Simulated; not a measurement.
# Fe2B (I4/mcm): from the first guess to the electronic structure

Aim: bring Fe2B (I4/mcm) to zero pressure, then compute its bands, density of states and charges.

The COD entry's cell or inner coordinates are ideal or old and differ from later refinements, so a difference from it is no clean test against experiment.

Computed with an electronic-structure code (DFT LDA, scalar-relativistic, plane waves, PAW, unless a step's input says otherwise).

**What was measured.**

The magnetic data come from Fe₂B crystallites in rapidly cooled, partly amorphous Fe₆₁Co₁₀B₂₀W₁Y₈₋ₓPtₓ plates. Transmission Mössbauer spectroscopy gives ⁵⁷Fe hyperfine fields of 22.89 ± 0.02, 22.84 ± 0.03 and 22.66 ± 0.02 T for x = 3, 4 and 5 [1], falling as platinum replaces yttrium. Each is the field of one sextet, fitted beside an amorphous component and sextets of α-(Fe,Co) and Fe–Pt phases [1]. The fields lie slightly below the roughly 24 T usual for pure Fe₂B at room temperature. Thermal loss of magnetisation makes a measured field smaller in magnitude than its zero-kelvin counterpart.

The Curie temperature of the Fe₂B phase, from magnetisation curves taken with a Faraday balance, ranges from 1009 to 1018 K over the same alloys, around a quoted literature value of 1015 K [1]. The small differences are attributed to the absence of annealing and to possible additional elements in the crystallites [1].

Nanoindentation with a Berkovich tip gives an average Young's modulus of 340 ± 17 GPa for the inner, chromium-containing Fe₂B zone of a boride layer on X165CrV12 steel, borided at 1223 K for 9 h [2]. Thermal softening places a measured modulus below the static-lattice one.

Sources

[1] "Evolution of the Structural and Magnetic Properties of Bulk Fe61Co10B20W1Y8−XPtx Alloys through the Partial Substitution of Pt for Y" (2020, doi:10.3390/ma13214962)
[2] "Growth Kinetics, Microstructure Evolution, and Some Mechanical Properties of Boride Layers Produced on X165CrV12 Tool Steel" (2022, doi:10.3390/ma16010026)

The values used for the comparison:

From a printed reference work, data compilation, original work of 1968, for a bulk crystal of Fe2B: lattice constant a 5.1087 Å; lattice constant c 4.2497 Å.

How close the calculation comes is told below.

### 1 The structure to begin with

The structure is tetragonal, space group I4/mcm (No. 140). The conventional cell has a = 5.099 Å, b = 5.099 Å, c = 4.240 Å, α = 90.00°, β = 90.00°, γ = 90.00°. Fe (site symmetry m2m) has 4 B at 2.18 Å and 3 Fe at 2.41 to 2.43 Å as nearest neighbours. B (site symmetry 422) is surrounded by 2 B at 2.12 Å and 8 Fe at 2.18 Å.

As a file:

```
Fe B
1.0
    -2.54950    2.54950    2.12000
     2.54950   -2.54950    2.12000
     2.54950    2.54950   -2.12000
Fe B
4 2
Direct
  0.16700 0.66700 0.83400
  0.33300 0.16700 0.50000
  0.83300 0.33300 0.16600
  0.66700 0.83300 0.50000
  0.75000 0.75000 0.00000
  0.25000 0.25000 0.00000
```

Starting moments: Fe 2.50 μB.

### 2 Full relaxation

input.yaml reads:

```yaml
crystal:
  lattice:
    - [-2.5495, 2.5495, 2.12]
    - [2.5495, -2.5495, 2.12]
    - [2.5495, 2.5495, -2.12]
  atoms:
    - { symbol: Fe, position: [0.167, 0.667, 0.834], spin: 2.5 }
    - { symbol: Fe, position: [0.333, 0.167, 0.5], spin: 2.5 }
    - { symbol: Fe, position: [0.833, 0.333, 0.166], spin: 2.5 }
    - { symbol: Fe, position: [0.667, 0.833, 0.5], spin: 2.5 }
    - { symbol: B, position: [0.75, 0.75, 0.0] }
    - { symbol: B, position: [0.25, 0.25, 0.0] }
basis:
  ecutwfc: 420
  ecutrho_ratio: 4
kpoints:
  mp_grid: { grid: [12, 12, 12] }
hamiltonian:
  xc: lda
scf:
  occupations: { method: gaussian, width: 0.05 }
output:
  forces: true
  stress: true
  eigenvalues: true
  populations: true
magnetization:
  spin_polarized: true
relax:
  f_tol: 0.01
  max_steps: 60
  cell: { stress_tol: 0.04 }
```

Run with:

```bash
> dft run input.yaml --threads 2 --pin off --max-ram 5120MiB --backend cpu --events-out ev --progress --plain --runs-dir out
```

Log:

```text
Warning: RAYON_NUM_THREADS=2 ignored (pool sized by the plan → 2); use --threads N
Engine: dft, x86_64-unknown-linux-gnu
Pseudopotentials: kind: paw
Pseudopotential: Fe, paw, valence charge 16, recommended cutoff 420 eV (normal), Fe.paw
Pseudopotential: B, paw, valence charge 3, recommended cutoff 420 eV (normal), B.paw
Functional definition: SPW92
  exchange = slater_x
  correlation = pw_c
Crystal: 6 atoms, lattice volume = 55.120 Å³
Basis set: ecut = 420 eV, 1039 PW (Γ)
Bands: 48, of which v1, the nominal top of the filled ones, is band 35 counted from 1 (34 counted from 0)
Symmetry: 16 space group operations
Space group: I4/mcm (ITA 140), of the structure as read, at distance tolerance 3.8e-5 Å
Magnetic group: BNS 140.541 (UNI 1201), of the structure as read, at distance tolerance 3.8e-5 Å
k-points: 163 of 1728
Non-local potential: Fe, projectors of the file, l = 0: 3, l = 1: 2, l = 2: 3, l = 3: 1
Non-local potential: B, projectors of the file, l = 0: 2, l = 1: 2, l = 2: 1
PAW form: soft (Blöchl's): semilocal exchange-correlation on the pseudo side does not see the compensation charge
PAW frozen core: Fe, regenerated for the run's functional, and the local potential with it (the file was generated under x = pbe(κ = 0.804, μ = 0.2195149727645171), c = pbe(β = 0.06672455060314922))
PAW frozen core: B, regenerated for the run's functional, and the local potential with it (the file was generated under x = pbe(κ = 0.804, μ = 0.2195149727645171), c = pbe(β = 0.06672455060314922))
PAW one-centre angular grid: Fe, 590 points (default); XC on 64 Gauss nodes
PAW one-centre angular grid: B, 110 points (default); XC on 64 Gauss nodes
Initial density: superposition of atomic densities (chi_scale 0.1, normalization cell)
Starting moments: Σ|m| = 10 μB on 4 of 6 sites
Initial wavefunctions: pseudopotential atomic-orbital guess
Functional: x = slater, c = lda
SCF iter   1: F=—  HF=-17982.920126 eV  |F-HF|=—  |Δ(HF+E_count)|=         —  Δρ=8.93e-2 (↑8.93e-2 ↓8.62e-2)  dr2=1.36e1  dr2_m=1.29e-1  M=8.445 μB ∫|m|=8.950 μB  β_m=0.30  ethr=3.10e-3  ⟨swp⟩=5.7  Hψ=49160  notcnv=0  defer=22
Mixer restart at iter 1: flushing history
preconditioner: auto → Kerker (q_TF=auto, 2.839 Å⁻¹)  [metal: Δε(μ)=0.001 eV  Ē_g=8.007 eV  σ=0.050 eV  W_gap=0.02  n_scr=16 (ndim 8)  ℏωp=30.8 eV  f_vac=0.000  D(μ)=5.21/eV (n_scr^D=70)]
spin=Collinear: Kerker preconditioning applied to the charge; magnetization (m = ρ↑ − ρ↓) channel mixes plain (no charge-response kernel on spin).
SCF iter   2: F=—  HF=-17978.660806 eV  |F-HF|=—  |Δ(HF+E_count)|=    4.26e0  Δρ=3.56e-2 (↑2.30e-2 ↓3.56e-2)  dr2=1.67e0  dr2_m=8.37e-2  M=8.541 μB ∫|m|=9.108 μB  β_m=0.36  ethr=3.10e-3  ⟨swp⟩=3.6  Hψ=32844  notcnv=0  defer=1363
SCF iter   3: F=—  HF=-17979.440412 eV  |F-HF|=—  |Δ(HF+E_count)|=   7.80e-1  Δρ=1.08e-2 (↑1.08e-2 ↓1.04e-2)  dr2=5.73e-2  dr2_m=2.97e-2  M=8.333 μB ∫|m|=8.985 μB  β_m=0.53  ethr=2.38e-3  ⟨swp⟩=2.0  Hψ=20077  notcnv=0  defer=1374
SCF iter   4: F=—  HF=-17980.982225 eV  |F-HF|=—  |Δ(HF+E_count)|=         —  Δρ=3.34e-2 (↑2.21e-2 ↓3.34e-2)  dr2=1.23e-1  dr2_m=3.77e-1  M=7.297 μB ∫|m|=7.969 μB  β_m=0.53  ethr=8.18e-5  ⟨swp⟩=3.0  Hψ=32035  notcnv=0  defer=1379
Mixer restart at iter 4: flushing history
SCF iter   5: F=—  HF=-17981.284927 eV  |F-HF|=—  |Δ(HF+E_count)|=   3.03e-1  Δρ=2.13e-2 (↑1.57e-2 ↓2.13e-2)  dr2=5.71e-2  dr2_m=1.66e-1  M=7.129 μB ∫|m|=7.797 μB  β_m=0.77  ethr=8.18e-5  ⟨swp⟩=2.8  Hψ=25794  notcnv=0  defer=1379
SCF iter   6: F=—  HF=-17981.391137 eV  |F-HF|=—  |Δ(HF+E_count)|=   1.06e-1  Δρ=5.34e-3 (↑5.34e-3 ↓2.55e-3)  dr2=2.70e-2  dr2_m=1.24e-3  M=6.938 μB ∫|m|=7.601 μB  β_m=0.65  ethr=8.15e-5  ⟨swp⟩=2.1  Hψ=26373  notcnv=0  defer=1421
SCF iter   7: F=—  HF=-17981.377843 eV  |F-HF|=—  |Δ(HF+E_count)|=   1.33e-2  Δρ=2.79e-3 (↑2.79e-3 ↓1.08e-3)  dr2=2.85e-3  dr2_m=5.16e-4  M=6.866 μB ∫|m|=7.520 μB  β_m=0.63  ethr=3.86e-5  ⟨swp⟩=2.2  Hψ=28153  notcnv=0  defer=1421
SCF iter   8: F=—  HF=-17981.381909 eV  |F-HF|=—  |Δ(HF+E_count)|=   4.07e-3  Δρ=1.95e-3 (↑1.95e-3 ↓1.00e-3)  dr2=2.59e-3  dr2_m=1.23e-4  M=6.877 μB ∫|m|=7.529 μB  β_m=0.81  ethr=4.07e-6  ⟨swp⟩=2.0  Hψ=22959  notcnv=0  defer=1419
SCF iter   9: F=—  HF=-17981.383287 eV  |F-HF|=—  |Δ(HF+E_count)|=   1.38e-3  Δρ=3.30e-4 (↑3.30e-4 ↓1.10e-4)  dr2=6.70e-5  dr2_m=7.79e-6  M=6.901 μB ∫|m|=7.553 μB  β_m=0.91  ethr=3.70e-6  ⟨swp⟩=2.2  Hψ=24579  notcnv=0  defer=1419
SCF iter  10: F=—  HF=-17981.383318 eV  |F-HF|=—  |Δ(HF+E_count)|=   3.09e-5  Δρ=8.07e-5 (↑8.07e-5 ↓3.56e-5)  dr2=7.66e-6  dr2_m=3.65e-7  M=6.903 μB ∫|m|=7.555 μB  β_m=0.95  ethr=9.57e-8  ⟨swp⟩=2.4  Hψ=24571  notcnv=0  defer=1419
SCF iter  11: F=—  HF=-17981.383317 eV  |F-HF|=—  |Δ(HF+E_count)|=   1.42e-7  Δρ=1.04e-5 (↑1.04e-5 ↓9.96e-6)  dr2=9.54e-8  dr2_m=8.29e-10  M=6.904 μB ∫|m|=7.556 μB  β_m=0.98  ethr=1.09e-8  ⟨swp⟩=2.0  Hψ=21253  notcnv=0  defer=1419
SCF iter  12: F=—  HF=-17981.383317 eV  |F-HF|=—  |Δ(HF+E_count)|=   3.03e-8  Δρ=6.58e-6 (↑6.42e-6 ↓6.58e-6)  dr2=8.28e-8  dr2_m=8.14e-11  M=6.904 μB ∫|m|=7.556 μB  β_m=0.99  ethr=1.36e-10  ⟨swp⟩=2.3  Hψ=27431  notcnv=0  defer=1419
SCF iter  13: F=-17981.383317 eV  HF=-17981.383317 eV  |F-HF|=3.33e-8  |Δ(HF+E_count)|=   9.29e-9  Δρ=4.35e-6 (↑4.18e-6 ↓4.35e-6)  dr2=3.70e-8  dr2_m=2.71e-11  M=6.904 μB ∫|m|=7.556 μB  ethr=1.18e-10  ⟨swp⟩=7.2  Hψ=56282  notcnv=0
SCF 1 converged in 13 iterations: F = -17981.383317 eV  dr2 = 3.70e-8
relax step   1: F+E_penalty+E_count = -17981.38331738 eV  Δ(F+E_penalty+E_count) = +0.000e0 eV  max|allowed force component| = 1.175e-3 eV/Å  Δτ_max = 0.0000 Å  P = -23.733 GPa  Ω = 55.120 Å³  (13 SCF iters, dr2 threshold 1.00e-7 eV, accepted)
[... from here on, the SCF cycles and remarks between the steps are left out ...]
relax step   2: F+E_penalty+E_count = -17981.73572798 eV  Δ(F+E_penalty+E_count) = -3.524e-1 eV  max|allowed force component| = 4.545e-2 eV/Å  Δτ_max = 0.0075 Å  P = -13.068 GPa  Ω = 52.160 Å³  energy of the carried Pulay correction = +4.093e-3 eV  (8 SCF iters, dr2 threshold 6.00e-7 eV, accepted)
relax step   3: F+E_penalty+E_count = -17981.84390024 eV  Δ(F+E_penalty+E_count) = -1.082e-1 eV  max|allowed force component| = 4.316e-2 eV/Å  Δτ_max = 0.0161 Å  P = +4.542 GPa  Ω = 48.831 Å³  energy of the carried Pulay correction = +8.979e-3 eV  (9 SCF iters, dr2 threshold 6.00e-7 eV, accepted)
relax step   4: F+E_penalty+E_count = -17981.85288628 eV  Δ(F+E_penalty+E_count) = -8.986e-3 eV  max|allowed force component| = 1.880e-2 eV/Å  Δτ_max = 0.0030 Å  P = -0.038 GPa  Ω = 49.517 Å³  energy of the carried Pulay correction = +7.950e-3 eV  (10 SCF iters, dr2 threshold 6.00e-7 eV, accepted)
relax step   5: F+E_penalty+E_count = -17981.85320253 eV  Δ(F+E_penalty+E_count) = -3.163e-4 eV  max|allowed force component| = 7.585e-3 eV/Å  Δτ_max = 0.0020 Å  P = +0.066 GPa  Ω = 49.533 Å³  energy of the carried Pulay correction = +7.924e-3 eV  (6 SCF iters, dr2 threshold 4.11e-7 eV, accepted)
relax step   6: F+E_penalty+E_count = -17981.85319138 eV  Δ(F+E_penalty+E_count) = +1.116e-5 eV  max|allowed force component| = 7.299e-3 eV/Å  Δτ_max = 0.0018 Å  P = +0.011 GPa  Ω = 49.563 Å³  energy of the carried Pulay correction = +7.879e-3 eV  (6 SCF iters, dr2 threshold 8.46e-8 eV, accepted)
relax step   7: F+E_penalty+E_count = -17981.85320976 eV  Δ(F+E_penalty+E_count) = -1.839e-5 eV  max|allowed force component| = 2.789e-5 eV/Å  Δτ_max = 0.0006 Å  P = -0.000 GPa  Ω = 49.559 Å³  energy of the carried Pulay correction = +7.884e-3 eV  (6 SCF iters, dr2 threshold 1.20e-8 eV, accepted)
relax step   8: F+E_penalty+E_count = -17981.84826541 eV  Δ(F+E_penalty+E_count) = +4.944e-3 eV  max|allowed force component| = 2.782e-4 eV/Å  Δτ_max = 0.0000 Å  P = -0.132 GPa  Ω = 49.559 Å³  stress off target by 1.36e-1 GPa  SCF on the basis re-selected at this cell (its energy is not comparable with the rows above)  (10 SCF iters)
relax step   9: F+E_penalty+E_count = -17981.84831622 eV  Δ(F+E_penalty+E_count) = -5.081e-5 eV  max|allowed force component| = 3.739e-5 eV/Å  Δτ_max = 0.0001 Å  P = +0.002 GPa  Ω = 49.535 Å³  energy of the carried Pulay correction = +4.112e-5 eV  (6 SCF iters, dr2 threshold 4.62e-8 eV, accepted)
relax step  10: F+E_penalty+E_count = -17981.84826487 eV  Δ(F+E_penalty+E_count) = +5.135e-5 eV  max|allowed force component| = 4.323e-5 eV/Å  Δτ_max = 0.0000 Å  P = +0.001 GPa  Ω = 49.535 Å³  stress off target by 2.39e-3 GPa  SCF on the basis re-selected at this cell (its energy is not comparable with the rows above)  (7 SCF iters)
basis re-selected at this cell: Δ(F+E_penalty+E_count) = +5.135e-5 eV, ΔP = -0.001 GPa vs the last step (what re-selecting the basis moved, of the pressure what is left beyond the Pulay correction that the steps carried, after the strain that the cell walked since its last selection, with what the two solves' SCF thresholds leave and, on support functions, any second-order correction that the steps lacked; it is no measure of the basis error at this ecutwfc). This SCF's stress stands 2.39e-3 GPa from its target on what of the cell is left free (relax.cell.stress_tol is 4.00e-2 GPa) and its largest allowed force component is 4.32e-5 eV/Å (relax.f_tol is 1.00e-2 eV/Å): within both
SCF converged after 7 iterations
Magnetization: 5.2371 μB (37.6186 up, 32.3814 down)
Absolute magnetization: 5.6607 μB (∫|ρ↑−ρ↓|, with the PAW one-centre terms)
Spin contamination: 0.0499 ħ² per cell (⟨S²⟩ above its minimum at these occupations)
Per-site moments (μB) at R_I (Å): [(1.3097890773120664, 0.8688541381663283), (1.3097890773120655, 0.8688541381663283), (1.3097890773120664, 0.8688541381663283), (1.3097890773120657, 0.8688541381663281), (-0.06220073166533821, 0.8418375942756642), (-0.062200731665338356, 0.8418375942756642)]
Free energy (F): -17981.848265 eV
Harris-Foulkes:  -17981.848265 eV  (|F-HF|=1.82e-11)
Internal energy: -17981.840850 eV  (E = F + TS)
E sigma→0 (E₀):  -17981.844557 eV
Entropy (-TS):   -0.007415 eV (-1.236 meV/atom)
Fermi energy:    20.339702 eV
--- Per-component energies (eV) ---
  E_band       = -670.124846
  E_kinetic    = 1528.097683
  E_local      = -8307.681976  (includes V_loc(G=0)·N_el)
  E_nonlocal   = 897.211047
  E_hartree    = 3547.810464
  E_xc         = -543.895444
  E_vxc        = -697.472098  (∫ρ·V_xc dr)
  E_paw        = -5358.735320  (= ΣΔE_a)
  E_vpaw       = -1185.903795  (= ΣTr[D̂ρ^β])
  E_aug_tail   = 0.002855  (compensation charges beyond the density's cutoff)
  E_ewald      = -9746.347969
  E_core_change = 1.697811  (= ΣΔE_core)
  E_smearing   = -0.007415  (= −TS)
  E_closure    = -0.000000  (closes the sum)
  Σ components = -17981.848265   (vs F -17981.848265, Δ=0.00e0)
--- Forces (eV/Å), atoms counted from 1 ---
  atom   1  Fe    -0.00004323    -0.00004323     0.00000000
  atom   2  Fe    -0.00004323     0.00004323    -0.00000000
  atom   3  Fe     0.00004323     0.00004323     0.00000000
  atom   4  Fe     0.00004323    -0.00004323     0.00000000
  atom   5  B     -0.00000000     0.00000000     0.00000000
  atom   6  B      0.00000000     0.00000000     0.00000000
  max |Σ_I F_I| component: 5.55e-17 eV/Å
--- Stress (GPa, compression-positive) ---
       -0.000387       0.000000       0.000000
        0.000000      -0.000387       0.000000
       -0.000000       0.000000       0.002394
  P = ⅓ Tr σ = 0.0005 GPa (0.005 kbar)
--- Band table (eV; the first three rows and the last of 326) ---
  k-point 0 ↑: bands = ["-66.8651", "-66.7936", "-66.7304", "-66.7304", "-33.4221", "-33.3668", "-33.3668", "-33.3667", "-33.3667", "-33.3514", "-33.3004", "-33.2190", "-33.1749", "-33.0120", "-32.9916", "-32.9916", "7.6127", "13.4656", "14.9896", "15.0893", "15.4186", "15.4186", "16.0652", "16.2750", "16.2750", "16.5123", "16.5123", "16.9218", "18.0136", "18.3088", "18.4161", "18.7414", "18.7414", "19.2238", "19.7035", "19.7035", "20.2078", "21.3643", "22.4719", "22.4719", "24.0465", "24.0465", "25.2928", "25.7687", "26.2433", "29.9500", "30.0659", "30.0659"]
[... 3 lines left out ...]
--- Relaxed structure (8 steps of the walk, 8 accepted, 2 SCFs on fresh bases) ---
  F+E_penalty+E_count = -17981.84826487 eV   max|allowed force component| = 4.323e-5 eV/Å   (the final SCF, on the basis selected at the relaxed cell)
  cell:  # Å, volume = 49.5353 Å³
    - [-2.4633450106065005, 2.4633450106065005, 2.0408184103652474]
    - [2.4633450106065005, -2.4633450106065005, 2.0408184103652474]
    - [2.4633450106065005, 2.4633450106065005, -2.0408184103652474]
  atoms:
    - { symbol: Fe, position: [0.1637309531835257, 0.6637309531835255, 0.8274619063670512] }
    - { symbol: Fe, position: [0.3362690468164743, 0.16373095318352568, 0.5] }
    - { symbol: Fe, position: [0.8362690468164742, 0.3362690468164743, 0.1725380936329486] }
    - { symbol: Fe, position: [0.6637309531835256, 0.8362690468164742, 0.49999999999999994] }
    - { symbol: B, position: [0.7499999999999998, 0.7499999999999998, -6.201718643687096e-20] }
    - { symbol: B, position: [0.24999999999999997, 0.24999999999999997, -6.201718643687094e-20] }
--- Löwdin populations: 6 sites ---
  site symbol       q [e]    m [muB]
     0     Fe     15.5413     1.3781
     1     Fe     15.5413     1.3781
     2     Fe     15.5413     1.3781
     3     Fe     15.5413     1.3781
     4      B      3.6524    -0.1141
     5      B      3.6524    -0.1141
  spilling = 0.007574 (of n_electrons = 70.000000)
```

Run time: 11 min. Hardware: 2 threads of Intel Xeon at 2.50GHz (Skylake/Cascade Lake), shared host; peak memory 0.89 GiB.

How the relaxation went:

```
step  energy from step 1 (meV/atom)  largest force component (eV/Å)  pressure (GPa)  volume (Å³/atom)
   1                            0.0                           0.001          -23.73             9.187
   2                          -58.7                           0.045          -13.07             8.693
   3                          -76.8                           0.043            4.54             8.139
   4                          -78.3                           0.019           -0.04             8.253
   5                          -78.3                           0.008            0.07             8.255
   6                          -78.3                           0.007            0.01             8.261
   7                          -78.3                           0.000            0.00             8.260
   8                          -77.5                           0.000           -0.13             8.260
   9                          -77.5                           0.000            0.00             8.256
  10                          -77.5                           0.000            0.00             8.256
```

Step 1 is the start. Step 8 repeats a cell on a basis chosen anew, so the energy can jump there without a move. Step 10 repeats the geometry before it on a plane-wave basis chosen anew for the final cell, which leaves the energy as it was.

Read off: volume 8.256 Å³/atom, pressure 0.00 GPa, metallic, moments in the atoms' spheres Fe 1.31; B -0.06 μB.

[end of part 1 of 3]
